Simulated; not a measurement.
# SiC: B on a Si site, part 3 of 4

A defect calculation: B on a Si site in SiC, supercell of 32 sites, in the charges 0, -1.

DFT PBEsol, scalar-relativistic, plane waves, PAW. Earlier steps stand in the parts before.

**10. The output, continued: B on a Si site (b), charge +0, atoms relaxed at the host's cell**

The log, continued:

```text
SCF iter   1: F=—  HF=-13427.081301 eV  |F-HF|=—  |Δ(HF+E_count)|=         —  Δρ=1.88e-4 (↑1.70e-4 ↓1.88e-4)  dr2=5.47e-4  dr2_m=7.04e-7  M=0.000 μB ∫|m|=0.001 μB  β_m=0.30  ethr=6.62e-6  ⟨swp⟩=2.9  Hψ=2812  notcnv=0  defer=392
preconditioner: auto → Resta (q_TF=auto, 2.326 Å⁻¹)  ε∞=4.8  [insulator: Δε(μ)=0.062 eV  Ē_g=11.774 eV  σ=0.010 eV  W_gap=1.00  n_scr=66 (ndim 8)  ℏωp=23.0 eV  f_vac=0.000  D(μ)=0.00/eV (n_scr^D=0)  ε∞_Penn≈4.8]
spin=Collinear: Resta preconditioning applied to the charge; magnetization (m = ρ↑ − ρ↓) channel mixes plain (no charge-response kernel on spin).
SCF iter   2: F=—  HF=-13427.081217 eV  |F-HF|=—  |Δ(HF+E_count)|=   8.37e-5  Δρ=1.27e-4 (↑1.14e-4 ↓1.27e-4)  dr2=2.06e-4  dr2_m=3.94e-7  M=0.000 μB ∫|m|=0.000 μB  β_m=0.55  ethr=4.31e-7  ⟨swp⟩=1.0  Hψ=1776  notcnv=0  defer=392
SCF iter   3: F=—  HF=-13427.081151 eV  |F-HF|=—  |Δ(HF+E_count)|=   6.63e-5  Δρ=2.82e-5 (↑2.62e-5 ↓2.82e-5)  dr2=1.36e-5  dr2_m=3.11e-8  M=-0.000 μB ∫|m|=0.000 μB  β_m=0.55  ethr=1.62e-7  ⟨swp⟩=2.0  Hψ=1918  notcnv=0  defer=392
SCF iter   4: F=—  HF=-13427.081288 eV  |F-HF|=—  |Δ(HF+E_count)|=   1.37e-4  Δρ=7.49e-6 (↑7.49e-6 ↓7.20e-6)  dr2=7.06e-7  dr2_m=3.84e-9  M=-0.000 μB ∫|m|=0.000 μB  β_m=0.67  ethr=1.07e-8  ⟨swp⟩=2.0  Hψ=1651  notcnv=0  defer=392
SCF iter   5: F=—  HF=-13427.081288 eV  |F-HF|=—  |Δ(HF+E_count)|=   4.08e-8  Δρ=2.70e-6 (↑2.70e-6 ↓2.55e-6)  dr2=1.66e-7  dr2_m=2.76e-10  M=-0.000 μB ∫|m|=0.000 μB  β_m=0.65  ethr=7.87e-11  ⟨swp⟩=14.1  Hψ=10657  notcnv=0
SCF iter   6: F=-13427.081288 eV  HF=-13427.081288 eV  |F-HF|=2.30e-9  |Δ(HF+E_count)|=   1.74e-8  Δρ=8.42e-7 (↑8.42e-7 ↓8.00e-7)  dr2=9.91e-9  dr2_m=2.54e-11  M=-0.000 μB ∫|m|=0.000 μB  ethr=7.87e-11  ⟨swp⟩=7.0  Hψ=7358  notcnv=0
the starting moments were not kept: the SCF closed with an absolute magnetisation of 7.1e-6 μB, where they sum to 1 μB in size (5 sites). That is at most 0.1 of that sum. Measured as dr2_m measures the in/out step, that magnetisation stands 1.9e-12 eV from none, at or under the dr2_threshold of 1.0e-7 eV: it is no larger than a step whose dr2_m would equal this threshold.
SCF 5 converged in 6 iterations: F = -13427.081288 eV  dr2 = 9.91e-9
relax step   5: F+E_penalty+E_count = -13427.08128800 eV  Δ(F+E_penalty+E_count) = -3.484e-4 eV  max|allowed force component| = 2.244e-2 eV/Å  Δτ_max = 0.0043 Å  (6 SCF iters, accepted)
SCF converged after 6 iterations
Magnetization: -0.0000 μB (63.5000 up, 63.5000 down)
Absolute magnetization: 0.0000 μB (∫|ρ↑−ρ↓|, with the PAW one-centre terms)
Spin contamination: 0.0000 ħ² per cell (⟨S²⟩ above its minimum at these occupations)
Per-site moments (μB) at R_I (Å): [(6.6452380233313e-8, 0.7056775318763077), (4.0869433335479154e-8, 0.7775634345777861), (4.134913709860781e-8, 0.7775676452667052), (-2.793214712938973e-9, 0.7776007242926753), (-2.1120897457749328e-8, 0.7780685168652332), (-1.801788885046017e-8, 0.7780570864579628), (-1.993470939000437e-8, 0.7780543219261385), (-2.8954471077142318e-8, 0.7821387237289393), (3.381905990836687e-8, 0.7783775329676776), (2.1427557284745596e-8, 0.7783867478292282), (2.7353861585211824e-8, 0.7764991939628237), (3.2903171461326964e-8, 0.7783661176830199), (-3.9833555730794786e-8, 0.7769164925856751), (-4.1204067359104437e-8, 0.7789637839149266), (-4.631387354342118e-8, 0.7789681430755362), (-2.0784436402567704e-8, 0.7789431427260797), (-3.9580767759210455e-7, 0.7056775318763077), (-1.7549607476898882e-7, 0.7765181001164105), (-1.7025035033562305e-7, 0.7764991939628237), (-1.6954570353523682e-7, 0.7766679822095389), (2.2462780561926756e-7, 0.7769240675016547), (1.66912848170621e-7, 0.7769293235173049), (1.8559575702396e-7, 0.7769164925856751), (1.1882454268597404e-7, 0.7845764294539785), (4.3184071075689955e-8, 0.7780543219261385), (6.039946810130935e-8, 0.7780732038391253), (5.531560902698686e-8, 0.7780685168652332), (1.7189745687920202e-8, 0.7775740329136488), (-1.545952446211946e-9, 0.7398166646390935), (-5.856071093623322e-8, 0.7394477515807595), (1.4676814351701366e-7, 0.7783014514978667), (-2.5747376732128044e-8, 0.7398035955512591)]
Free energy (F): -13427.081288 eV
Harris-Foulkes:  -13427.081288 eV  (|F-HF|=2.30e-9)
Internal energy: -13427.081288 eV  (E = F + TS)
E sigma→0 (E₀):  -13427.081288 eV
Entropy (-TS):   -0.000000 eV (-0.000 meV/atom)
Fermi energy:    9.296511 eV
--- Per-component energies (eV) ---
  E_band       = 418.325900
  E_kinetic    = 2149.902555
  E_local      = -1678.659427  (includes V_loc(G=0)·N_el)
  E_nonlocal   = 814.683123
  E_hartree    = 503.038172
  E_xc         = -1642.507998
  E_vxc        = -1726.334115  (∫ρ·V_xc dr)
  E_paw        = -9084.414427  (= ΣΔE_a)
  E_vpaw       = -147.342944  (= ΣTr[D̂ρ^β])
  E_aug_tail   = 0.000200  (compensation charges beyond the density's cutoff)
  E_ewald      = -4489.949215
  E_core_change = 0.825729  (= ΣΔE_core)
  E_smearing   = -0.000000  (= −TS)
  E_closure    = 0.000000  (closes the sum)
  Σ components = -13427.081288   (vs F -13427.081288, Δ=0.00e0)
--- Forces (eV/Å), atoms counted from 1 ---
  atom   1  B     -0.00237540     0.00125029     0.02244223
  atom   2  Si    -0.00234510    -0.00088274     0.01038956
  atom   3  Si    -0.00029383     0.00219460     0.01045711
  atom   4  Si     0.00815856    -0.00428168     0.00835579
  atom   5  Si    -0.00664336     0.00390695    -0.00046317
  atom   6  Si    -0.00322982    -0.00470186    -0.00093688
  atom   7  Si     0.00284277     0.00535373     0.00027211
  atom   8  Si    -0.00076083     0.00026726    -0.00651800
  atom   9  Si    -0.00428344     0.00775069     0.01284476
  atom  10  Si     0.00007530     0.00029598     0.01460505
  atom  11  Si    -0.00400555     0.00277012     0.00239264
  atom  12  Si    -0.00873848     0.00047721     0.01277488
  atom  13  Si     0.00033619     0.00043927    -0.00822674
  atom  14  Si    -0.00012702     0.00000410     0.00475029
  atom  15  Si    -0.00027605    -0.00052007     0.00497557
  atom  16  Si     0.00521848    -0.00332012     0.00723070
  atom  17  C      0.00266743    -0.00170993    -0.01766205
  atom  18  C      0.00320100    -0.00185312    -0.00801676
  atom  19  C      0.00296770    -0.00232934    -0.00733590
  atom  20  C      0.00324761    -0.00225528    -0.00715949
  atom  21  C      0.00203991    -0.00095180    -0.00167356
  atom  22  C     -0.00029005     0.00298167    -0.00188403
  atom  23  C     -0.00296568    -0.00111611    -0.00204548
  atom  24  C     -0.00067897     0.00038396    -0.00141319
  atom  25  C      0.00045066    -0.00061821    -0.00195174
  atom  26  C      0.00269201    -0.00420621    -0.00260993
  atom  27  C      0.00511246    -0.00056350    -0.00231248
  atom  28  C      0.00254608    -0.00163666    -0.00239064
  atom  29  C     -0.00197459    -0.00404239    -0.01314193
  atom  30  C     -0.00289396     0.00190795    -0.01170193
  atom  31  C     -0.00233739     0.00133626    -0.00186514
  atom  32  C      0.00267103     0.00366369    -0.01216567
  max |Σ_I F_I| component: 1.60e-5 eV/Å
--- Band table (eV; the first three rows and the last of 16) ---
  k-point 0 ↑: bands = ["-6.1890", "-5.0371", "-4.9169", "-2.7570", "-2.7567", "-2.7480", "-2.5807", "-2.3032", "-2.3032", "-2.0883", "-1.9677", "-1.8562", "-1.8559", "-1.2152", "-1.2151", "-1.1900", "0.6087", "0.6469", "0.7053", "0.7059", "1.0216", "1.0218", "1.2122", "2.1508", "2.2648", "2.2651", "2.6911", "2.6913", "2.8469", "4.2933", "4.3924", "4.3924", "4.8550", "4.9454", "5.0708", "5.0710", "5.2139", "6.0023", "6.0116", "6.0117", "6.8318", "6.8549", "6.8549", "6.9479", "6.9481", "6.9854", "6.9972", "7.1410", "7.1412", "7.6421", "7.6860", "7.6860", "8.0887", "8.0892", "8.2081", "8.2173", "8.2177", "8.5494", "8.5505", "8.7898", "8.7899", "9.2661", "9.4309", "9.4311", "11.3701", "11.3704", "11.3992", "11.6703", "11.6704", "11.6962", "13.2532", "13.4172", "13.4173", "13.6817", "13.9544", "13.9547", "14.2847", "14.4540", "14.5557", "14.5558", "14.8207", "14.8887", "15.1502", "15.1503", "15.3899", "15.4521", "15.9707", "15.9715", "16.1815", "16.1827", "16.2975", "16.2976", "16.3748", "16.3960", "16.6920", "16.6923"]
[... 3 lines left out ...]
--- Relaxed structure (5 steps of the walk, 5 accepted, 0 SCFs on fresh bases) ---
  F+E_penalty+E_count = -13427.08128800 eV   max|allowed force component| = 2.244e-2 eV/Å
  atoms:
    - { symbol: B, position: [0.33403172893489885, 0.16611762317152437, 0.06631960317150255] }
    - { symbol: Si, position: [0.8339257859287755, 0.16600237144164426, 0.06278652673352171] }
    - { symbol: Si, position: [0.33414414607199133, 0.666223794304851, 0.06278971030320322] }
    - { symbol: Si, position: [0.8338892848797436, 0.66626602664911, 0.06277144496520835] }
    - { symbol: Si, position: [0.16771691255686844, 0.3324250199615779, 0.5619629801308138] }
    - { symbol: Si, position: [0.6665231382345705, 0.332421809704729, 0.5619652211749165] }
    - { symbol: Si, position: [0.16772175497332895, 0.8336236739610816, 0.5619704398924531] }
    - { symbol: Si, position: [0.6673088888062982, 0.8328287631214997, 0.5620387264339605] }
    - { symbol: Si, position: [0.004747231937152953, 0.0014892855644258309, 0.3090846378853856] }
    - { symbol: Si, position: [0.4986682492127791, 0.001483442671483759, 0.30909736075980293] }
    - { symbol: Si, position: [0.0006840654463589976, 0.4994691788702366, 0.31283369746748885] }
    - { symbol: Si, position: [0.4986639009698886, 0.49540336837078436, 0.30908428000936783] }
    - { symbol: Si, position: [0.0006578604327898655, 0.4994956797984355, 0.8111702754135033] }
    - { symbol: Si, position: [0.4990856037507479, 0.4963786963665625, 0.8159212622253934] }
    - { symbol: Si, position: [0.0037557421470968766, 1.00105369383826, 0.8159188500991001] }
    - { symbol: Si, position: [0.4990428676658331, 1.001100863602889, 0.8159448880479591] }
    - { symbol: C, position: [0.33400313878264787, 0.16614281916005508, 0.23610768489486175] }
    - { symbol: C, position: [0.8344376800319763, 0.16702827768887096, 0.24986978236288787] }
    - { symbol: C, position: [0.3331186752332925, 0.6657091948397371, 0.2498739797069258] }
    - { symbol: C, position: [0.8344268649644666, 0.6657210756934389, 0.2498635833040778] }
    - { symbol: C, position: [0.16755261405409902, 0.33259190282220674, 0.7499516175669969] }
    - { symbol: C, position: [0.666854574754417, 0.3326116014637694, 0.7499550161043514] }
    - { symbol: C, position: [0.1675345769237935, 0.8332930735611082, 0.7499554487181379] }
    - { symbol: C, position: [0.6672894895881664, 0.832847229964468, 0.7531586609633749] }
    - { symbol: C, position: [0.5001300616362614, 8.575049966208503e-6, 0.49787082728221044] }
    - { symbol: C, position: [1.0016455191002573, 5.809731612571589e-6, 0.4978658910878443] }
    - { symbol: C, position: [0.5001338930637418, 0.4984944637710744, 0.49786594784999916] }
    - { symbol: C, position: [1.000638648637632, 0.4995053927985374, 0.4999202856134497] }
    - { symbol: C, position: [0.019076393060964963, 0.00869567905177766, 1.0037725873608891] }
    - { symbol: C, position: [0.4914297303879805, 0.008720265027635482, 1.0037996477059739] }
    - { symbol: C, position: [0.0006599173878719135, 0.4994894567302695, 0.9984318875561027] }
    - { symbol: C, position: [0.49145088594331005, 0.48107124954637603, 1.0037791270083372] }
--- Löwdin populations: 32 sites ---
  site symbol       q [e]    m [muB]
     0      B      2.9426     0.0000
     1     Si      2.9772     0.0000
     2     Si      2.9772     0.0000
     3     Si      2.9772    -0.0000
     4     Si      2.9572    -0.0000
     5     Si      2.9572    -0.0000
     6     Si      2.9572    -0.0000
     7     Si      2.9665    -0.0000
     8     Si      2.9515     0.0000
     9     Si      2.9514     0.0000
    10     Si      2.9372     0.0000
    11     Si      2.9515     0.0000
    12     Si      2.9381    -0.0000
    13     Si      2.9566    -0.0000
    14     Si      2.9566    -0.0000
    15     Si      2.9566    -0.0000
    16      C      4.7700    -0.0000
    17      C      4.9574    -0.0000
    18      C      4.9574    -0.0000
    19      C      4.9575    -0.0000
    20      C      4.9678     0.0000
    21      C      4.9678     0.0000
    22      C      4.9678     0.0000
    23      C      4.9526     0.0000
    24      C      4.9593     0.0000
    25      C      4.9593     0.0000
    26      C      4.9593     0.0000
    27      C      4.9670     0.0000
    28      C      4.7488    -0.0000
    29      C      4.7487    -0.0000
    30      C      4.9273     0.0000
    31      C      4.7488    -0.0000
  spilling = 0.009224 (of n_electrons = 127.000000)
```

Wall time 63 s (4 threads of AMD EPYC (Zen 3), shared host); peak memory 1.3 GiB.

Relaxation path:

| step | energy from step 1 (eV/cell) | largest force component (eV/Å) |
| --- | --- | --- |
| 1 | 0.0000 | 4.3433 |
| 2 | -0.6227 | 1.7954 |
| 3 | -0.8546 | 0.1666 |
| 4 | -0.8616 | 0.0556 |
| 5 | -0.8620 | 0.0224 |

Step 1 is the start.

Largest move: C17, 0.20 Å.

The maps below use the cell's axes, with the origin moved to put the defect at the centre.

Density in a lattice plane of the grid's cell (edges 6.16 and 10.08 Å, at 0.489 of the third edge), which holds B and Si and C.

Values in e/Å³, 12 rows by 8 columns:
```
0.07 0.27 0.72 0.25 0.08 0.28 0.72 0.24
0.08 0.14 0.25 0.13 0.07 0.14 0.25 0.13
0.85 0.49 0.27 0.44 0.58 0.42 0.28 0.52
1.81 0.73 0.24 0.88 1.75 0.77 0.24 0.83
0.83 0.29 0.09 0.35 1.01 0.30 0.09 0.33
0.07 0.42 0.33 0.51 0.32 0.48 0.33 0.41
0.27 0.39 0.48 0.36 0.32 0.38 0.48 0.38
0.08 0.14 0.24 0.13 0.06 0.14 0.24 0.13
0.09 0.27 0.61 0.25 0.09 0.28 0.61 0.24
0.07 0.27 0.69 0.25 0.08 0.27 0.69 0.24
0.05 0.12 0.26 0.12 0.05 0.13 0.26 0.12
0.08 0.26 0.59 0.24 0.09 0.27 0.59 0.23
```
Columns run along the first of these edges and rows up along the second, over one cell in 8 and 12 even steps from the bottom left corner. Atoms in the plane (fractional): B at (0.50, 0.50), Si at (1.00, 0.49), C at (0.50, 0.67), C at (1.00, 0.68).

ELF in the same plane.

Ten even steps from ' ' (0.00) to '@' (0.91):
```
  ::##@@@@##..  ::##@@@@**..
  ..++%%%%==    ..++%%%%==  
    ::++++::      ::++++::  
----::----::::..::::----::--
##%%%%====####**####==++%%%%
..##@@++**@@##--%%@@++**@@**
==####--==##++..**##----##**
@@@@==  ..++@@@@%%==  ..++@@
##++--....--**%%**--..::--++
==::####**##::  --##**####::
..++%%%%##%%**::**%%##%%%%==
::==******++----==++******==
....--====::    ..--====::..
    ::====::      ::====::  
  ::**@@%%**..  ::**@@%%++..
  ::##@@@@**..  ::##@@@@**..
  ..++%%##==..  ..++%%##==..
    ::====::      ::====::  
    ::====::      ::==--::  
  ::**%%%%++..  ::**%%%%++..
```
Columns run along the first of these edges and rows up along the second, over one cell in 14 and 20 even steps from the bottom left corner. Atoms in the plane (fractional): B at (0.50, 0.50), Si at (1.00, 0.49), C at (0.50, 0.67), C at (1.00, 0.68).

Both are smooth fields of the valence electrons: close to the nuclei they are not physical.

Maxima of ELF outside the ion cores: 0.93 on the C–B line, 0.8 Å from C; 0.93 on the Si–C line, 0.9 Å from Si.

**11. Charge state -1**

The start is the relaxed geometry of the nearest charge, nudged a little.

input.yaml

```yaml
crystal:
  lattice:
    - [3.0780369079, -5.3313163235, 0.0]
    - [-6.1560738257, 5.8e-09, 0.0]
    - [0.0, 0.0, -10.075697712]
  atoms:
    - { symbol: B, position: [0.3381344753, 0.1649644847, 0.0639215147] }
    - { symbol: Si, position: [0.8339257859, 0.1660023714, 0.0627865267] }
    - { symbol: Si, position: [0.3341441461, 0.6662237943, 0.0627897103] }
    - { symbol: Si, position: [0.8338892849, 0.6662660266, 0.062771445] }
    - { symbol: Si, position: [0.1677169126, 0.33242502, 0.5619629801] }
    - { symbol: Si, position: [0.6665231382, 0.3324218097, 0.5619652212] }
    - { symbol: Si, position: [0.167721755, 0.833623674, 0.5619704399] }
    - { symbol: Si, position: [0.6673088888, 0.8328287631, 0.5620387264] }
    - { symbol: Si, position: [0.0047472319, 0.0014892856, 0.3090846379] }
    - { symbol: Si, position: [0.4986682492, 0.0014834427, 0.3090973608] }
    - { symbol: Si, position: [0.0006840654, 0.4994691789, 0.3128336975] }
    - { symbol: Si, position: [0.498663901, 0.4954033684, 0.30908428] }
    - { symbol: Si, position: [0.0006578604, 0.4994956798, 0.8111702754] }
    - { symbol: Si, position: [0.4990856038, 0.4963786964, 0.8159212622] }
    - { symbol: Si, position: [0.0037557421, 1.0010536938, 0.8159188501] }
    - { symbol: Si, position: [0.4990428677, 1.0011008636, 0.815944888] }
    - { symbol: C, position: [0.3360215545, 0.158754995, 0.2352636514] }
    - { symbol: C, position: [0.83443768, 0.1670282777, 0.2498697824] }
    - { symbol: C, position: [0.3331186752, 0.6657091948, 0.2498739797] }
    - { symbol: C, position: [0.834426865, 0.6657210757, 0.2498635833] }
    - { symbol: C, position: [0.1675526141, 0.3325919028, 0.7499516176] }
    - { symbol: C, position: [0.6668545748, 0.3326116015, 0.7499550161] }
    - { symbol: C, position: [0.1675345769, 0.8332930736, 0.7499554487] }
    - { symbol: C, position: [0.6672894896, 0.83284723, 0.753158661] }
    - { symbol: C, position: [0.5001300616, 8.575e-06, 0.4978708273] }
    - { symbol: C, position: [1.0016455191, 5.8097e-06, 0.4978658911] }
    - { symbol: C, position: [0.5001338931, 0.4984944638, 0.4978659478] }
    - { symbol: C, position: [1.0006386486, 0.4995053928, 0.4999202856] }
    - { symbol: C, position: [0.019482315, 0.0088836487, 1.0052142417] }
    - { symbol: C, position: [0.4888869117, 0.0124217072, 1.0065413917] }
    - { symbol: C, position: [0.0006599174, 0.4994894567, 0.9984318876] }
    - { symbol: C, position: [0.4937515684, 0.4808386078, 1.0033460145] }
  host:
    lattice:
      - [3.0780369129, -2.9e-09, 0.0]
      - [-1.5390184539, 2.6656581618, 0.0]
      - [0.0, 0.0, 10.075697712]
    atoms:
      - { symbol: Si, position: [0.6666666667, 0.3333333333, 0.9378298151] }
      - { symbol: Si, position: [0.3333333333, 0.6666666667, 0.4378298151] }
      - { symbol: Si, position: [0.0, 0.0, 0.6878977743] }
      - { symbol: Si, position: [0.0, 0.0, 0.1878977743] }
      - { symbol: C, position: [0.6666666667, 0.3333333333, 0.7498180129] }
      - { symbol: C, position: [0.3333333333, 0.6666666667, 0.2498180129] }
      - { symbol: C, position: [0.0, 0.0, 0.5004533977] }
      - { symbol: C, position: [0.0, 0.0, 0.0004533977] }
total_charge: -1
basis:
  ecutwfc: 420
  xc_grid: 2
kpoints:
  mp_grid: { grid: [2, 2, 2], shift: [0.0, 0.0, 0.0] }
hamiltonian:
  xc: pbesol
scf:
  occupations: { method: gaussian, width: 0.01 }
output:
  forces: true
  stress: false
  eigenvalues: true
  charged_corrections:
    defect_position: [0.33333333, 0.16666667, 0.06217018]
    epsilon: [[10.405, 0.0, 0.0], [0.0, 10.405, 0.0], [0.0, 0.0, 11.1027]]
  write_density: true
  write_potential: true
  elf: true
  volumetric_format: npy
relax:
  adjacent_minimum: "off"
  f_tol: 0.025
  max_steps: 45
```

Run with:

```sh
> dft run input.yaml --threads 4 --pin off --max-ram 8192MiB --backend cpu --events-out ev --progress --plain --runs-dir out
```

Standard output (excerpt; [...] marks lines left out):

```text
Warning: RAYON_NUM_THREADS=4 ignored (pool sized by the plan → 4); use --threads N
[...]
[... 5 set-up lines as earlier in the session ...]
[...]
Crystal: 32 atoms, lattice volume = 330.684 Å³
[...]
Fermi energy:    10.394408 eV
[...]
--- Forces (eV/Å), atoms counted from 1 ---
  atom   1  B     -0.00345629     0.00093425    -0.00386007
  atom   2  Si     0.00793935     0.00514761     0.00443301
  atom   3  Si    -0.00243951    -0.00851797     0.00825705
  atom   4  Si    -0.00622981     0.00565235     0.00144305
  atom   5  Si     0.00479152     0.00085613     0.00658718
  atom   6  Si    -0.00161506     0.00569022     0.00559922
  atom   7  Si    -0.00445903    -0.00016823     0.01007684
  atom   8  Si     0.00249882    -0.00287095    -0.01271781
[...]
```

[end of part 3 of 4]
